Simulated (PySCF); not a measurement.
# PF₃: electronic structure in real space, part 4 of 4

For PF₃, the scripts below compute its lowest excited states, analyse its density (charges, bond critical points, surface potential), pull one bond apart with RHF, UHF and CASSCF, localise its valence orbitals and see where an electron leaves and enters.

PySCF 2.14.0; Gaussian basis, gas phase. Earlier steps stand in the parts before.

### 9 What the saved matrices give

Intrinsic bond orbitals (IBO), occupied:

- σ bond F1–P2 (F1 79 %, P2 20 %; −25.4 eV)
- σ bond F4–P2 (F4 79 %, P2 20 %; −25.4 eV)
- σ bond F3–P2 (F3 79 %, P2 20 %; −25.4 eV)
- lone pair on F3 (sp0.5-type) (F3 100 %; −25.0 eV)
- lone pair on F4 (sp0.5-type) (F4 100 %; −25.0 eV)
- lone pair on F1 (sp0.5-type) (F1 100 %; −25.0 eV)
- lone pair on P2 (sp0.4-type) (P2 100 %; −13.6 eV)
- lone pair on F3 (p-type) (F3 96 %, P2 4 %; −13.5 eV)
- lone pair on F4 (p-type) (F4 96 %, P2 4 %; −13.5 eV)
- lone pair on F1 (p-type) (F1 96 %, P2 4 %; −13.5 eV)
- lone pair on F3 (p-type) (F3 97 %; −13.4 eV)
- lone pair on F4 (p-type) (F4 97 %; −13.4 eV)
- lone pair on F1 (p-type) (F1 97 %; −13.4 eV)

### 10 Removing and adding an electron (B3LYP/def2-svpd)

Input file input.py:

```python
import numpy as np
from pyscf import gto, scf, dft
from pyscf.scf import atom_ks, atom_hf
from scipy.linalg import block_diag

def solve(mol, dm0=None, hcore=None):
    mf = (dft.UKS if mol.spin else dft.RKS)(mol, xc='b3lyp')
    mf.grids.level = 3
    mf = mf.density_fit(auxbasis='def2-universal-jkfit')
    mf.conv_tol, mf.max_cycle = 1e-8, 80
    if hcore is not None:
        mf.get_hcore = lambda *args: hcore
    mf.kernel(dm0)
    if not mf.converged:
        mf = mf.newton().run(mf.mo_coeff, mf.mo_occ, max_cycle=30)
    assert mf.converged, 'SCF not converged'
    return mf

mol = gto.M(atom='''
F     -1.19067     0.63382     0.30595
P     -0.00003     0.00000    -0.55069
F      1.14426     0.71425     0.30592
F      0.04645    -1.34807     0.30594
''', basis='def2-svpd', charge=0, spin=0, verbose=4)
mf = solve(mol)
out = dict(e0=mf.e_tot, dm0=mf.make_rdm1(), c=mf.mo_coeff, occ=mf.mo_occ, eps=mf.mo_energy)
for name, dq, spin in [('cation', 1, 1), ('anion', -1, 1)]:
    ion = mol.copy().set(charge=mol.charge + dq, spin=spin).build()
    mi = solve(ion)
    if spin and dq > 0 and mol.nao < 130:
        c, _, stable, _ = mi.stability(return_status=True)
        if not stable:
            mi = solve(ion, mi.make_rdm1(c, mi.mo_occ))
    print(name, 'vertical energy change / eV', (mi.e_tot - mf.e_tot) * 27.211386)
    out.update({'e_' + name: mi.e_tot, 'dm_' + name: mi.make_rdm1(), 's2_' + name: mi.spin_square()[0], 'eps_' + name: mi.mo_energy, 'occ_' + name: mi.mo_occ})
# spherically averaged free atoms, for the promolecule
atm = atom_ks.get_atm_nrks(mol, xc='b3lyp')
pro = block_diag(*[(atm[a[0]][2] * atm[a[0]][3]) @ atm[a[0]][2].T for a in mol._atom])
np.savez('result.npz', pro=pro, **out)
```

Launch:

```bash
$ OMP_NUM_THREADS=1 python input.py
```

Standard output:

```text
[ENV] PYSCF_TMPDIR <dir>
[ENV] PYSCF_MAX_MEMORY 1650
[INPUT] verbose = 4
[INPUT] num. atoms = 4
[INPUT] num. electrons = 42
[INPUT] charge = 0
[INPUT] spin (= nelec alpha-beta = 2S) = 0
[INPUT] symmetry False subgroup None
[INPUT] Mole.unit = angstrom
[INPUT] Symbol           X                Y                Z      unit          X                Y                Z       unit  Magmom
[INPUT]  1 F     -1.190670000000   0.633820000000   0.305950000000 AA   -2.250040204736   1.197746212272   0.578161707811 Bohr   0.0
[INPUT]  2 P     -0.000030000000   0.000000000000  -0.550690000000 AA   -0.000056691784   0.000000000000  -1.040653279537 Bohr   0.0
[INPUT]  3 F      1.144260000000   0.714250000000   0.305920000000 AA    2.162338015295   1.349736884471   0.578105016027 Bohr   0.0
[INPUT]  4 F      0.046450000000  -1.348070000000   0.305940000000 AA    0.087777778486  -2.547483096742   0.578142810549 Bohr   0.0

nuclear repulsion = 189.164364614191
number of shells = 37
number of NR pGTOs = 141
number of NR cGTOs = 93
basis = def2-svpd
ecp = {}

******** <class 'pyscf.df.df_jk.DFRKS'> ********
method = DFRKS
initial guess = minao
damping factor = 0
level_shift factor = 0
DIIS = <class 'pyscf.scf.diis.CDIIS'>
diis_start_cycle = 1
diis_space = 8
diis_damp = 0
SCF conv_tol = 1e-08
SCF conv_tol_grad = None
SCF max_cycles = 80
direct_scf = False
XC library pyscf.dft.libxc version 7.0.0
    S. Lehtola, C. Steigemann, M. J.T. Oliveira, and M. A.L. Marques.,  SoftwareX 7, 1–5 (2018)
XC functionals = b3lyp
    P. J. Stephens, F. J. Devlin, C. F. Chabalowski, and M. J. Frisch.,  J. Phys. Chem. 98, 11623 (1994)
radial grids:
    Treutler-Ahlrichs [JCP 102, 346 (1995); DOI:10.1063/1.469408] (M4) radial grids

becke partition: Becke, JCP 88, 2547 (1988); DOI:10.1063/1.454033
pruning grids: <function nwchem_prune at 0x701c4ed9b600>
grids dens level: 3
symmetrized grids: False
atomic radii adjust function: <function treutler_atomic_radii_adjust at 0x701c4ed9bba0>
small_rho_cutoff = 0
Set gradient conv threshold to 0.0001
Initial guess from minao.
tot grids = 61968
******** <class 'pyscf.df.df.DF'> ********
auxbasis = def2-universal-jkfit
init E= -641.037493460203
[... the frontier-level lines of each cycle are left out ...]
cycle= 1 E= -640.557604939448  delta_E= 0.48  |g|= 0.794  |ddm|= 2.24
cycle= 2 E= -640.341160748525  delta_E= 0.216  |g|=  1.4  |ddm|= 1.54
cycle= 3 E= -640.669707978942  delta_E= -0.329  |g|= 0.0445  |ddm|= 0.911
cycle= 4 E= -640.670076068768  delta_E= -0.000368  |g|= 0.0125  |ddm|= 0.0766
cycle= 5 E= -640.670103999482  delta_E= -2.79e-05  |g|= 0.000994  |ddm|= 0.0141
cycle= 6 E= -640.670104314054  delta_E= -3.15e-07  |g|= 0.000211  |ddm|= 0.00218
cycle= 7 E= -640.67010432367  delta_E= -9.62e-09  |g|= 7.44e-05  |ddm|= 0.000318
Extra cycle  E= -640.670104321965  delta_E= 1.7e-09  |g|= 0.000127  |ddm|= 0.000133
converged SCF energy = -640.670104321965

******** <class 'pyscf.df.df_jk.DFUKS'> ********
method = DFUKS
initial guess = minao
damping factor = 0
level_shift factor = 0
DIIS = <class 'pyscf.scf.diis.CDIIS'>
diis_start_cycle = 1
diis_space = 8
diis_damp = 0
SCF conv_tol = 1e-08
SCF conv_tol_grad = None
SCF max_cycles = 80
direct_scf = False
number electrons alpha = 21  beta = 20
XC library pyscf.dft.libxc version 7.0.0
    S. Lehtola, C. Steigemann, M. J.T. Oliveira, and M. A.L. Marques.,  SoftwareX 7, 1–5 (2018)
XC functionals = b3lyp
    P. J. Stephens, F. J. Devlin, C. F. Chabalowski, and M. J. Frisch.,  J. Phys. Chem. 98, 11623 (1994)
radial grids:
    Treutler-Ahlrichs [JCP 102, 346 (1995); DOI:10.1063/1.469408] (M4) radial grids

becke partition: Becke, JCP 88, 2547 (1988); DOI:10.1063/1.454033
pruning grids: <function nwchem_prune at 0x701c4ed9b600>
grids dens level: 3
symmetrized grids: False
atomic radii adjust function: <function treutler_atomic_radii_adjust at 0x701c4ed9bba0>
small_rho_cutoff = 0
Set gradient conv threshold to 0.0001
tot grids = 61968
******** <class 'pyscf.df.df.DF'> ********
auxbasis = def2-universal-jkfit
init E= -641.037493460202


cycle= 1 E= -640.010531852403  delta_E= 1.03  |g|= 0.631  |ddm|= 1.69
cycle= 2 E= -639.4553330067  delta_E= 0.555  |g|= 1.41  |ddm|= 1.85
cycle= 3 E= -640.20092551641  delta_E= -0.746  |g|= 0.076  |ddm|= 1.08
cycle= 4 E= -640.203068934064  delta_E= -0.00214  |g|= 0.0224  |ddm|= 0.128
cycle= 5 E= -640.203259700166  delta_E= -0.000191  |g|= 0.00259  |ddm|= 0.0208
cycle= 6 E= -640.203267546254  delta_E= -7.85e-06  |g|= 0.00107  |ddm|= 0.00531
cycle= 7 E= -640.203268425516  delta_E= -8.79e-07  |g|= 0.000871  |ddm|= 0.00224
cycle= 8 E= -640.20326867874  delta_E= -2.53e-07  |g|= 0.000397  |ddm|= 0.00086
cycle= 9 E= -640.203268752163  delta_E= -7.34e-08  |g|= 8.06e-05  |ddm|= 0.00047
cycle= 10 E= -640.203268756312  delta_E= -4.15e-09  |g|= 5.57e-06  |ddm|= 0.000161
Extra cycle  E= -640.20326875634  delta_E= -2.88e-11  |g|= 7.72e-06  |ddm|= 1.63e-05
...


cycle= 1 E= -640.515861612706  delta_E= 0.522  |g|= 0.556  |ddm|= 1.68
cycle= 2 E= -640.355731056241  delta_E= 0.16  |g|= 0.917  |ddm|=  1.4
cycle= 3 E= -640.622556686005  delta_E= -0.267  |g|= 0.0271  |ddm|= 0.624
cycle= 4 E= -640.62296691008  delta_E= -0.00041  |g|= 0.0105  |ddm|= 0.111
cycle= 5 E= -640.623035873723  delta_E= -6.9e-05  |g|= 0.00427  |ddm|= 0.0427
cycle= 6 E= -640.623045717829  delta_E= -9.84e-06  |g|= 0.00166  |ddm|= 0.00754
cycle= 7 E= -640.623048622896  delta_E= -2.91e-06  |g|= 0.000788  |ddm|= 0.00459
cycle= 8 E= -640.623051489276  delta_E= -2.87e-06  |g|= 0.000443  |ddm|= 0.006
cycle= 9 E= -640.623054842389  delta_E= -3.35e-06  |g|= 0.000396  |ddm|= 0.00799
cycle= 10 E= -640.623057781044  delta_E= -2.94e-06  |g|= 0.000395  |ddm|= 0.00734
cycle= 11 E= -640.623059261787  delta_E= -1.48e-06  |g|= 0.000376  |ddm|= 0.00377
cycle= 12 E= -640.623069801634  delta_E= -1.05e-05  |g|= 0.000348  |ddm|= 0.0286
cycle= 13 E= -640.623081444715  delta_E= -1.16e-05  |g|= 0.000302  |ddm|= 0.0369
cycle= 14 E= -640.623092444445  delta_E= -1.1e-05  |g|= 0.000316  |ddm|= 0.0459
cycle= 15 E= -640.623091323502  delta_E= 1.12e-06  |g|= 0.000218  |ddm|= 0.00597
cycle= 16 E= -640.623100477886  delta_E= -9.15e-06  |g|= 0.000345  |ddm|= 0.0676
cycle= 17 E= -640.623101220055  delta_E= -7.42e-07  |g|= 0.000106  |ddm|= 0.0132
cycle= 18 E= -640.623101435748  delta_E= -2.16e-07  |g|= 0.000101  |ddm|= 0.00846
cycle= 19 E= -640.623101492101  delta_E= -5.64e-08  |g|= 6.14e-05  |ddm|= 0.00483
cycle= 20 E= -640.623101485654  delta_E= 6.45e-09  |g|= 3.95e-05  |ddm|= 0.00135
Extra cycle  E= -640.623101487428  delta_E= -1.77e-09  |g|= 3.42e-05  |ddm|= 0.000196
converged SCF energy = -640.623101487428  <S^2> = 0.75391109  2S+1 = 2.0039073
anion vertical energy change / eV 1.2790122737023937
Spherically averaged atomic KS for {'P', 'F'}

******** <class 'pyscf.scf.atom_ks.AtomSphAverageRKS'> ********
method = AtomSphAverageRKS
initial guess = vsap
damping factor = 0
level_shift factor = 0
diis_start_cycle = 1
diis_space = 12
SCF conv_tol = 1e-09
SCF conv_tol_grad = None
SCF max_cycles = 50
direct_scf = True
direct_scf_tol = 1e-13
XC library pyscf.dft.libxc version 7.0.0
    S. Lehtola, C. Steigemann, M. J.T. Oliveira, and M. A.L. Marques.,  SoftwareX 7, 1–5 (2018)
XC functionals = b3lyp
    P. J. Stephens, F. J. Devlin, C. F. Chabalowski, and M. J. Frisch.,  J. Phys. Chem. 98, 11623 (1994)
radial grids:
    Treutler-Ahlrichs [JCP 102, 346 (1995); DOI:10.1063/1.469408] (M4) radial grids

becke partition: Becke, JCP 88, 2547 (1988); DOI:10.1063/1.454033
pruning grids: <function nwchem_prune at 0x701c4ed9b600>
grids dens level: 3
symmetrized grids: False
atomic radii adjust function: <function treutler_atomic_radii_adjust at 0x701c4ed9bba0>
User specified grid scheme (100, 434)
small_rho_cutoff = 0
Set gradient conv threshold to 3.16228e-05
tot grids = 25232
init E= 89.6034084757001
cycle= 1 E= 89.6031445360067  delta_E= -0.000264  |g|=    0  |ddm|= 0.201
cycle= 2 E= 89.6044431908368  delta_E= 0.0013  |g|=    0  |ddm|= 0.193
cycle= 3 E= 89.5976132620664  delta_E= -0.00683  |g|=    0  |ddm|= 0.0966
cycle= 4 E= 89.5976156208354  delta_E= 2.36e-06  |g|=    0  |ddm|= 0.00951
cycle= 5 E= 89.5975997172795  delta_E= -1.59e-05  |g|=    0  |ddm|= 0.00474
cycle= 6 E= 89.5975997214972  delta_E= 4.22e-09  |g|=    0  |ddm|= 0.000397
cycle= 7 E= 89.5975996935217  delta_E= -2.8e-08  |g|=    0  |ddm|= 0.000216
cycle= 8 E= 89.597599693537  delta_E= 1.53e-11  |g|=    0  |ddm|= 1.95e-05
Extra cycle  E= 89.5975996935492  delta_E= 1.22e-11  |g|=    0  |ddm|= 2.16e-05
Atomic HF for atom  F  converged. SCF energy = 89.5975996935492

******** <class 'pyscf.scf.atom_ks.AtomSphAverageRKS'> ********
method = AtomSphAverageRKS
initial guess = vsap
damping factor = 0
level_shift factor = 0
diis_start_cycle = 1
diis_space = 12
SCF conv_tol = 1e-09
SCF conv_tol_grad = None
SCF max_cycles = 50
direct_scf = True
direct_scf_tol = 1e-13
XC library pyscf.dft.libxc version 7.0.0
    S. Lehtola, C. Steigemann, M. J.T. Oliveira, and M. A.L. Marques.,  SoftwareX 7, 1–5 (2018)
XC functionals = b3lyp
    P. J. Stephens, F. J. Devlin, C. F. Chabalowski, and M. J. Frisch.,  J. Phys. Chem. 98, 11623 (1994)
radial grids:
    Treutler-Ahlrichs [JCP 102, 346 (1995); DOI:10.1063/1.469408] (M4) radial grids

becke partition: Becke, JCP 88, 2547 (1988); DOI:10.1063/1.454033
pruning grids: <function nwchem_prune at 0x701c4ed9b600>
grids dens level: 3
symmetrized grids: False
atomic radii adjust function: <function treutler_atomic_radii_adjust at 0x701c4ed9bba0>
User specified grid scheme (100, 434)
small_rho_cutoff = 0
Set gradient conv threshold to 3.16228e-05
tot grids = 24272
init E= -151.886381498455
cycle= 1 E= -151.888355728158  delta_E= -0.00197  |g|=    0  |ddm|= 0.207
cycle= 2 E= -151.888534129476  delta_E= -0.000178  |g|=    0  |ddm|= 0.0947
cycle= 3 E= -151.888573139663  delta_E= -3.9e-05  |g|=    0  |ddm|= 0.042
cycle= 4 E= -151.888582082057  delta_E= -8.94e-06  |g|=    0  |ddm|= 0.0201
cycle= 5 E= -151.888584138032  delta_E= -2.06e-06  |g|=    0  |ddm|= 0.00961
cycle= 6 E= -151.888584610489  delta_E= -4.72e-07  |g|=    0  |ddm|= 0.00461
cycle= 7 E= -151.888584719088  delta_E= -1.09e-07  |g|=    0  |ddm|= 0.00221
cycle= 8 E= -151.888584744048  delta_E= -2.5e-08  |g|=    0  |ddm|= 0.00106
cycle= 9 E= -151.888584749785  delta_E= -5.74e-09  |g|=    0  |ddm|= 0.000508
cycle= 10 E= -151.888584751103  delta_E= -1.32e-09  |g|=    0  |ddm|= 0.000243
cycle= 11 E= -151.888584751487  delta_E= -3.84e-10  |g|=    0  |ddm|= 6.68e-05
Extra cycle  E= -151.888584751494  delta_E= -6.76e-12  |g|=    0  |ddm|= 1.78e-05
Atomic HF for atom  P  converged. SCF energy = -151.888584751494
```

It took 1.8 min on 1 thread of AMD EPYC 7R43 (Zen 3), shared host; peak memory 0.45 GiB.

### 11 What the saved matrices give

Fukui function at fixed geometry.

f⁻ (Hirshfeld-condensed), largest first: P2 (0.50) and F1, F3 and F4 (0.17 each); the vertical ionisation energy is 12.70 eV. Orbital relaxation makes it negative in places (0.12 e in all).

```
atom     f⁻  charge
  F1  +0.17   −0.16
  P2  +0.50   +0.49
  F3  +0.17   −0.16
  F4  +0.17   −0.16
```

### 12 Summary of results

The summary covers parts 1 to 4.

| quantity | value |
| --- | --- |
| lowest singlet excitation (B3LYP/def2-svp) | 8.32 eV |
| dipole moment (HF/def2-svpd) | 1.99 D |
| HOMO, LUMO (HF/def2-svpd) | -13.36, 2.56 eV |
| cost of the stretch to 4.6 Å, CASSCF and RHF (def2-svpd) | 4.4 and 8.2 eV |
| localised occupied orbitals above −45 eV (PBE0/6-31+g*) | 13 |
| vertical ionisation energy (B3LYP/def2-svpd) | 12.70 eV |

At HF/def2-svpd: The highest Hirshfeld charge is on P2 (+0.59 e), the lowest on F1, F3 and F4 (−0.20 e). Against the measured dipole moment of F3P, 1.03 D (NIST CCCBDB Release 22 (SRD 101), experimental dipoles), the calculated 1.99 D is off by +0.96 D. So large a miss can be the level of theory's own, or it may mean another phase, state or a wrong row. The geometry is from GFN2-xTB, and vibration is left out. RHF rises too steeply at long distance, since it keeps both electrons in one orbital and so mixes in ionic fragments. The ionisation energy from two SCF runs, 12.70 eV, lies 3.0 eV above −ε(HOMO) = 9.68 eV of the same level, B3LYP/def2-svpd, since self-interaction lifts this functional's HOMO. All values hold at the given geometry, in the gas phase.
